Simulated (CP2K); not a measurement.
**AM1 run of HO2 (hydroperoxy)**

Aim: the vertical electron affinity of HO2 (hydroperoxy) at AM1, from 2 runs. 

The results are computed with CP2K 2026.2.

3 further runs of the same task are left out: 3 that didn't finish.

**Experimental background.**

Laser magnetic resonance on the gaseous radical gives the rotational constants. An early determination, taken from a reference work, has A = 20.358 ± 0.003 cm⁻¹, B = 1.1179 ± 0.0008 cm⁻¹ and C = 1.0567 ± 0.0005 cm⁻¹ [3].

Matrix-isolation spectroscopy gives the vibrational fundamentals. A reference work lists the O–H stretch at 3414 cm⁻¹, the bend at 1389 cm⁻¹ and the O–O stretch at 1101 cm⁻¹ [8]. Infrared spectra of carbon-doped solid argon at 10 K, irradiated with vacuum-ultraviolet light, show a band at 1388.5 cm⁻¹ that is assigned to HOO and labelled ν₁ [7]. Its position is that of the bend, usually numbered ν₂. The O–H stretch needs the most care in a comparison: a harmonic calculation on the free molecule should lie higher by roughly 250 cm⁻¹, mostly through anharmonicity, with a matrix shift of some 20 cm⁻¹ included.

Electron spectroscopy of the gas gives a vertical ionisation energy of 11.5 eV for the outermost valence shell [1]. Another reference work gives a first ionisation energy of 11.35 ± 0.01 eV [2]. The lower figure is what would be expected of an adiabatic threshold, so the two need not conflict.

Thermochemical compilations give the enthalpy of formation of the gas from the elements. One evaluation has 15.2 kJ/mol at 0 K and 12.3 kJ/mol at 298 K [4]. An older 298 K value of 13.8 ± 3.3 kJ/mol [6] agrees with the latter within its uncertainty, whereas another old value, 22.2 ± 8 kJ/mol [5], is too high. Zero-point motion raises the 0 K enthalpy by roughly 15 kJ/mol over a purely electronic reaction energy, because the radical holds more zero-point energy than the H₂ and O₂ from which it is formed.

Sources

[1] a printed reference work, on molecular photoionization in astrophysics and aeronomy
[2] a printed reference work, on ionisation energies of gas-phase atoms and small molecules
[3] a printed reference work, on laser magnetic resonance spectra of gaseous free radicals
[4] a printed reference work, on gas-phase enthalpies of formation of atmospheric species
[5] a printed reference work, on heats of formation of free radicals
[6] a printed reference work, on standard thermodynamic properties of minerals and gases
[7] "Laboratory experiments on the low temperature formation of carbonaceous grains in the ISM" (2017, arXiv:1710.08445)
[8] a printed reference work, on vibrational frequencies of small inorganic molecules

This is context; the session makes no direct comparison.

### 1 The system as given

HO2 has 3 atoms, charge 0, and is taken as a doublet. SMILES: `[O]O`. The shape is that of a PBE0-D4/def2-TZVP optimisation.

Bond lengths: O1–O2 1.309 Å, O2–H3 0.975 Å. Angles: O1–O2–H3 105.8°.

### 2 The energy at AM1

Contents of calc.inp:

```
&FORCE_EVAL
 METHOD QUICKSTEP
 &DFT
  MULTIPLICITY 2
  UNRESTRICTED_KOHN_SHAM T
  &QS
   METHOD AM1
   EPS_DEFAULT 1.0E-10
   &SE
    &COULOMB
     CUTOFF [angstrom] 50
     RC_RANGE [angstrom] 0
    &END COULOMB
    &EXCHANGE
     CUTOFF [angstrom] 50
     RC_RANGE [angstrom] 0
    &END EXCHANGE
   &END SE
  &END QS
  &POISSON
   PERIODIC NONE
   POISSON_SOLVER ANALYTIC
  &END POISSON
  ! SCF settings
  &SCF
   SCF_GUESS ATOMIC
   EPS_SCF 1.0E-06
   MAX_SCF 100
   ADDED_MOS 8
   &DIAGONALIZATION
    ALGORITHM STANDARD
   &END DIAGONALIZATION
   &MIXING
    METHOD DIRECT_P_MIXING
    ALPHA 0.4
   &END MIXING
  &END SCF
  &PRINT
   &MOMENTS
    PERIODIC F
    REFERENCE COM
    MAX_MOMENT 1
   &END MOMENTS
   &MO ON
    ENERGIES T
    OCCUPATION_NUMBERS T
    NDIGITS 6
    &EACH
     QS_SCF 0
    &END EACH
    ADD_LAST NUMERIC
   &END MO
   &HIRSHFELD OFF
   &END HIRSHFELD
  &END PRINT
 &END DFT
 ! atoms, cell and kinds
 &SUBSYS
  &CELL
   ABC 9 9.5 8.4
   PERIODIC NONE
  &END CELL
  &COORD
   O     -0.355150     0.941950    -0.088650
   O     -0.244540    -0.359400    -0.172440
   H      0.599690    -0.582550     0.261090
  &END COORD
  &TOPOLOGY
   &CENTER_COORDINATES
   &END CENTER_COORDINATES
  &END TOPOLOGY
 &END SUBSYS
&END FORCE_EVAL
&GLOBAL
 PROJECT_NAME calc
 RUN_TYPE ENERGY
 PRINT_LEVEL MEDIUM
&END GLOBAL
```

Command:

```bash
OMP_NUM_THREADS=1 cp2k.psmp calc.inp > calc.out
```

Standard output (excerpt; [...] marks lines left out):

```text
CP2K| version string:                                       CP2K version 2026.2
[...]
 GLOBAL| Method name                                                        CP2K
[...]
 GLOBAL| Run type                                                         ENERGY
[...]
 *** WARNING in qs_environment.F:2191 :: More ADDED_MOs requested for beta ***
 *** spin than available.                                                  ***
 *** WARNING in qs_environment.F:2210 :: More added MOs requested than     ***
 *** available. The full set of unoccupied MOs will be used. Use           ***
 *** 'ADDED_MOS -1' to always use all available MOs and to get rid of this ***
[...]
                             - Atoms:                                          3
[...]
                             - Spherical basis functions:                      9
[...]
 Number of electrons:                                                          7
[...]
     1 P_Mix/Diag. 0.40E+00    0.0     0.47520340       -21.4236227911 -2.14E+01
[...]
    18 DIIS/Diag.  0.15E-06    0.0     0.00000023       -23.9222533975 -2.35E-12
  *** SCF run converged in    18 steps ***
  Core-core repulsion energy [eV]:                            442.81108353162119
  Core Hamiltonian energy [eV]:                             -1072.90497385934168
  Two-electron integral energy [eV]:                          -41.72745916898599
  Electronic energy [eV]:                                   -1093.76870344383474
  Total energy [eV]:                                         -650.95761991221343
  Atomic reference energy [eV]:                               651.02026833960338
  Heat of formation [kcal/mol]:                                 1.44470717088179
[...]
 SE_DIPOLE| Moment [Debye]         -1.43323364       1.03542520      -0.66343153
 SE_DIPOLE| Derivative [a.u.]       0.00000000       0.00000000       0.00000000
 ENERGY| Total FORCE_EVAL ( QS ) energy [hartree]            -23.922253397464463
[...]
```

It took 0.33 s on 1 thread of Arm Neoverse V1, shared host.

### 3 The singlet anion

Contents of gas.inp:

```
&GLOBAL
  PROJECT gas
  RUN_TYPE ENERGY
  PRINT_LEVEL MEDIUM
&END GLOBAL
&FORCE_EVAL
  METHOD QS
  &DFT
    CHARGE -1
    &QS
      METHOD AM1
      EPS_DEFAULT 1.0E-10
      &SE
        &COULOMB
          CUTOFF [angstrom] 50
          RC_RANGE [angstrom] 0
        &END COULOMB
        &EXCHANGE
          CUTOFF [angstrom] 50
          RC_RANGE [angstrom] 0
        &END EXCHANGE
      &END SE
    &END QS
    &POISSON
      PERIODIC NONE
      POISSON_SOLVER ANALYTIC
    &END POISSON
    &SCF
      SCF_GUESS ATOMIC
      EPS_SCF 1.0E-06
      MAX_SCF 100
      ADDED_MOS 8
      &DIAGONALIZATION
        ALGORITHM STANDARD
      &END DIAGONALIZATION
      &MIXING
        METHOD DIRECT_P_MIXING
        ALPHA 0.4
      &END MIXING
    &END SCF
    &PRINT
      &MOMENTS
        PERIODIC F
        REFERENCE COM
        MAX_MOMENT 1
      &END MOMENTS
      &MO ON
        ENERGIES T
        OCCUPATION_NUMBERS T
        NDIGITS 6
        &EACH
          QS_SCF 0
        &END EACH
        ADD_LAST NUMERIC
      &END MO
      &HIRSHFELD OFF
      &END HIRSHFELD
    &END PRINT
  &END DFT
  &SUBSYS
    &CELL
      ABC 9 9.5 8.4
      PERIODIC NONE
    &END CELL
    &COORD
      O     -0.355150     0.941950    -0.088650
      O     -0.244540    -0.359400    -0.172440
      H      0.599690    -0.582550     0.261090
    &END COORD
    &TOPOLOGY
      &CENTER_COORDINATES
      &END CENTER_COORDINATES
    &END TOPOLOGY
  &END SUBSYS
&END FORCE_EVAL
```

Command:

```bash
OMP_NUM_THREADS=1 cp2k.psmp -i gas.inp -o gas.out
```

Standard output (excerpt; [...] marks lines left out):

```text
CP2K| version string:                                       CP2K version 2026.2
[...]
 GLOBAL| Method name                                                        CP2K
[...]
 GLOBAL| Run type                                                         ENERGY
[...]
 *** WARNING in qs_environment.F:2210 :: More added MOs requested than     ***
 *** available. The full set of unoccupied MOs will be used. Use           ***
 *** 'ADDED_MOS -1' to always use all available MOs and to get rid of this ***
[...]
                             - Atoms:                                          3
[...]
                             - Spherical basis functions:                      9
[...]
 Number of electrons:                                                         14
[...]
     1 P_Mix/Diag. 0.40E+00    0.0     0.94169381       -21.7897768942 -2.18E+01
[...]
    16 DIIS/Diag.  0.11E-06    0.0     0.00000017       -23.9505243442 -2.28E-12
  *** SCF run converged in    16 steps ***
  Core-core repulsion energy [eV]:                            442.81108353162119
  Core Hamiltonian energy [eV]:                             -1139.39132254598303
  Two-electron integral energy [eV]:                           89.70665503448326
  Electronic energy [eV]:                                   -1094.53799502874153
  Total energy [eV]:                                         -651.72691149712034
  Atomic reference energy [eV]:                               651.02026833960338
  Heat of formation [kcal/mol]:                               -16.29557962509980
[...]
 SE_DIPOLE| Moment [Debye]         -1.07277200       2.10389030      -0.34971297
 SE_DIPOLE| Derivative [a.u.]       0.00000000       0.00000000       0.00000000
 ENERGY| Total FORCE_EVAL ( QS ) energy [hartree]            -23.950524344247697
[...]
```

Run time: 0.31 s. Hardware: 1 thread of Arm Neoverse V1, shared host.

### 4 Results

Level: AM1.

```
                                         quantity           value
                        doublet HO2: total energy    -23.92225 Eh
                       doublet HO2: dipole moment          1.89 D
  doublet HO2: HOMO energy (highest over α and β)       -12.13 eV
   doublet HO2: LUMO energy (lowest over α and β)        -0.48 eV
                   doublet HO2: heat of formation    1.4 kcal/mol
                      singlet anion: total energy    -23.95052 Eh
                       singlet anion: HOMO energy        -1.05 eV
                       singlet anion: LUMO energy        11.86 eV
                     singlet anion: HOMO–LUMO gap        12.91 eV
                 singlet anion: heat of formation  -16.3 kcal/mol
vertical electron affinity (to the singlet anion)        0.769 eV
```

What this shows: At fixed nuclei the extra electron is bound by 0.77 eV (74.2 kJ/mol). A minimal valence basis can't be trusted even for the sign of an electron affinity.
